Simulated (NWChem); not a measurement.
**HBr (SMILES Br), run twice**

Aim: NMR shieldings of HBr at revPBE0/6-311G.

Program for the calculation: NWChem 7.3.0.

2 further runs of the same task are left out: 1 that didn't finish, 1 set aside as unsound or not needed.

**What is known from experiment.**

Compiled equilibrium bond lengths of gaseous HBr are 0.1414 nm from spectroscopy [12] and 1.4145 Å from microwave spectroscopy [14]; a bond length of 1.41 Å is also tabulated [13]. Rotational constants were obtained from infrared line positions of the gas in an absorption cell, with a grating spectrometer that fully separated the lines of the two bromine isotopes [8]. For H⁷⁹Br, B₀ is 8.3516 ± 0.0001 cm⁻¹ and B₁ is 8.1190 ± 0.0001 cm⁻¹; for H⁸¹Br they are 8.3490 ± 0.0002 and 8.1165 ± 0.0002 cm⁻¹ [8]. The derived equilibrium constant of H⁷⁹Br, Bₑ = 8.4678 ± 0.0001 cm⁻¹ [8], is the one that corresponds to a calculated minimum-energy geometry. A compiled B of 8.46 cm⁻¹ [7] lies close to this equilibrium constant and well above B₀. The same infrared study places the fundamental of H⁷⁹Br at 2558.939 ± 0.001 cm⁻¹, and the first overtone at 5027.378 cm⁻¹ for H⁷⁹Br and 5026.636 cm⁻¹ for H⁸¹Br [8]. It also quotes a third overtone of H⁷⁹Br at 9694.495 cm⁻¹ from earlier photographic work [8]. Anharmonic analysis of the band centres gives a harmonic frequency ωₑ of 2649.855 cm⁻¹ for H⁷⁹Br [8]. Anharmonicity thus lowers the fundamental by about 91 cm⁻¹, and a harmonic calculation belongs beside ωₑ. Of the compiled stretching frequencies, 2558 cm⁻¹ for the vapour [18] matches the fundamental and 2650 cm⁻¹ [12] the harmonic value.

The compiled dissociation energies are 87.5 kcal/mol at 298 K [1], 87 kcal/mol [3] and 362 kJ/mol [2], which agree to within about 4 kJ/mol. A static well depth computed without spin-orbit coupling lies higher than the dissociation energy at absolute zero for two reasons: the zero-point energy of the molecule takes away about 16 kJ/mol, and the spin-orbit stabilisation of the free bromine atom about 15 kJ/mol more. At 298 K, thermal enthalpy restores about 4 kJ/mol. The enthalpy of formation of the gas from the elements is compiled as −36.2 kJ/mol [4, 5] and as −8.66 kcal/mol [6], the same value in different units; at 298 K the reference state of bromine is the liquid, so a calculation that starts from gaseous Br₂ must also include its vaporisation. The permanent dipole moment is compiled as 2.74 × 10⁻³⁰ C m [9], 0.82 D [10] and 0.827 D [11], which agree to about one per cent. Mean polarisability volumes are 3.49 Å³ from molar refraction [16], 3.58 × 10⁻²⁴ cm³ in an older compilation [15] and 3.61 × 10⁻²⁴ cm³ [17]; 1 Å³ equals 10⁻²⁴ cm³, so these values span 0.12 Å³. For the deuterated molecule DBr, the magnitude of the ⁷⁹Br nuclear quadrupole coupling is compiled as 533 MHz [19]. Comparison with a computed electric field gradient also requires the quadrupole moment of the ⁷⁹Br nucleus.

Sources

[1] a printed reference work, on bond dissociation energies of gaseous molecules
[2] a printed reference work, on chemical bonds, bond energies and intermolecular forces
[3] a printed reference work, on electronegativity, bond polarity and oxidation numbers
[4] a printed reference work, on thermochemical and physical properties of inorganic compounds
[5] a printed reference work, on standard thermodynamic data of elements and compounds
[6] a printed reference work, on heats and free energies of formation of compounds
[7] a printed reference work, on rotational energy levels and spectroscopy of linear molecules
[8] "Infrared Spectrum of Hydrobromic Aid" (1960, doi:10.6028/jres.064A.039)
[9] a printed reference work, on preparation and properties of halogens and hydrogen halides
[10] a printed reference work, on bond lengths and dipole moments of small molecules
[11] a printed reference work, on permittivity and dipole moments of gases
[12] a printed reference work, on molecular spectroscopy data for small molecules
[13] a printed reference work, on bond energies and bond lengths of simple molecules
[14] a printed reference work, on bond lengths and angles of gas-phase inorganic molecules
[15] a printed reference work, on heats of formation and intermolecular forces of molecules
[16] a printed reference work, on dipole moments and polarizabilities of small molecules
[17] a printed reference work, on molecular dipole moments, polarizabilities and electron affinities
[18] a printed reference work, on XH stretching frequencies of simple hydrides
[19] a printed reference work, on nuclear quadrupole coupling in diatomic halides

This is context; the session makes no direct comparison.

## (1) Starting point

HBr has 2 atoms, charge 0, and is taken as a singlet. SMILES: `Br`. The coordinates come from a GFN2-xTB relaxation.

Bond lengths: Br1–H2 1.401 Å.

## (2) First attempt

The input, job.nw:

```
start job
memory 2200 mb

geometry units angstroms noautosym nocenter noautoz
   Br      -0.594900       0.214950      -0.300840
   H        0.594900      -0.214950       0.300840
end

basis spherical
   * library 6-311G
end

dft
   xc pbepbe
   grid medium
   convergence energy 1e-07
   direct
   iterations 75
   mulliken
   print low
end

property
   shielding
end

task dft property
```

Launch:

```console
$ nwchem job.nw > job.out
```

The program printed:

```text
Northwest Computational Chemistry Package (NWChem) 7.3.0
             --------------------------------------------------------

           Job information
           ---------------

    nwchem branch   = 7.3.0
    use scalapack   = T
    input           = job.nw
    prefix          = job.
    data base       = ./job.db
    status          = startup
    nproc           =        1

           Memory information
           ------------------

    heap     =     72089594 doubles =      550.0 Mbytes
    stack    =     72089599 doubles =      550.0 Mbytes
    global   =    144179200 doubles =     1100.0 Mbytes (distinct from heap & stack)
    total    =    288358393 doubles =     2200.0 Mbytes
    verify   = yes
    hardfail = no

           Directory information
           ---------------------

  0 permanent = .
  0 scratch   = .

                                NWChem Input Module
                                -------------------

 Scaling coordinates for geometry "geometry" by  1.889725989
 (inverse scale =  0.529177249)

                             Geometry "geometry" -> ""
                             -------------------------

 Output coordinates in angstroms (scale by  1.889725989 to convert to a.u.)

[... 13 lines left out ...]
            Nuclear Dipole moment (a.u.)
[... 130 lines left out ...]
 [xm11-l    ],
 [cm11-l    ],
 [mn12-l    ],
 [mn12-sx   ],
 [m06-sx    ],
 [mn15-l    ],
 [mn15      ],
 [sogga     ],
 [xsogga    ],
 [csogga    ],
 [sogga11   ],
 [xsogga11  ],
 [csogga11  ],
 [sogga11-x ],
 [xsogga11-x],
 [csogga11-x],
 [n12       ],
 [xn12      ],
 [cn12      ],
 [n12-sx    ],
 [xbnl07    ],
 [becke97-d ],
 [xcamb88   ],
 [xcampbe96 ],
 [mp2       ],
 [b2plyp    ],
 [xcamlsd   ],
 [xwpbe     ],
 [ssb-d     ],
 [kt1       ],
 [kt2       ],
 [bhlyp     ],
 [b3p86     ],
 [b3pw91    ],
 [pbe96     ],
 [dldf      ],
 [srhfexch  ],
 [hse03     ],
 [s12g      ],
 [s12h      ],
 [cam-s12g  ],
 [cam-s12h  ],
 [becke86b  ],
 [xperdew86 ],
 [xmvs15    ],
 [cvpbe09   ],
 [mvs       ],
 [hle16     ],
 [scan      ],
 [scanl     ],
 [scan0     ],
 [lb94      ],
 [rscan     ],
 [xncap     ],
 [ncap      ],
 [r2scan    ],
 [r2scanl   ],
 [xscan     ],
 [cscan     ],
 [hcth147@tz],
 [wb97      ],
 [wb97x     ],
 [wb97x-d3  ],
 [xr2scan   ],
 [cr2scan   ],
 [r2scan0   ],
 [ncapr     ],
 ------------------------------------------------------------------------
 xc_input: invalid format                   0
 ------------------------------------------------------------------------
 ------------------------------------------------------------------------
  current input line :
    14:    xc pbepbe
 ------------------------------------------------------------------------
 ------------------------------------------------------------------------
 There is an error in the input file
 ------------------------------------------------------------------------

0:xc_input: invalid format:Received an Error in Communication
  Errorcode: -1
```

Wall time 0.62 s (1 thread of AMD EPYC 7R43 (Zen 3), shared host); peak memory 0.073 GiB.

## (3) Reading the log

The program broke off before the end.

The telling line is `xc_input: invalid format                   0`. Cause: the input names a functional that the program doesn't know.

## (4) Try two

The input, job.nw:

```
start job
memory 2200 mb
charge 0
geometry units angstroms noautosym nocenter noautoz
  Br   -0.594900    0.214950   -0.300840
  H     0.594900   -0.214950    0.300840
end
basis spherical
  * library 6-311G
end
dft
  xc revpbe 0.75 cpbe96 1.0 hfexch 0.25
  grid medium
  convergence energy 1e-07
  direct
  maxiter 150
  mulliken
  print low
end
property
  shielding
end
task dft property
```

Launch:

```console
$ nwchem job.nw > job.out
```

The program printed:

```text
[...]
 d= 0,ls=0.0,diis     1  -2574.4631079766 -2.59D+03  1.17D-02  2.54D+00     0.4
[...]
 d= 0,ls=0.0,diis     7  -2574.4874771611 -1.05D-08  3.79D-07  1.38D-10     1.7
         Total DFT energy =    -2574.487477161108
      One electron energy =    -3609.771416332397
           Coulomb energy =     1113.628696024919
    Exchange-Corr. energy =      -91.565904277789
 Nuclear repulsion energy =       13.221147424159
[...]
      Total Density - Mulliken Population Analysis
     ---------------------------------------------
    Atom       Charge   Shell Charges
 -----------   ------   -------------------------------------------------------
    1 Br  35    35.12   0.75  1.21  1.19  0.79  1.01  1.01  1.29  0.72  0.47  5.50  4.81  1.10  0.85  2.96  1.47  7.76  2.24
    2 H    1     0.88   0.23  0.58  0.06
[...]
           isotropic =    2575.1869
[...]
           isotropic =      33.5488
[...]
```

Run time: 7.8 s. Hardware: 1 thread of AMD EPYC 7R43 (Zen 3), shared host; peak memory 0.11 GiB.

## (5) What came out

Level: revPBE0/6-311G.

```
                  quantity           value
              total energy  -2574.48748 Eh
isotropic shielding of Br1      2575.2 ppm
 isotropic shielding of H2        33.5 ppm
```
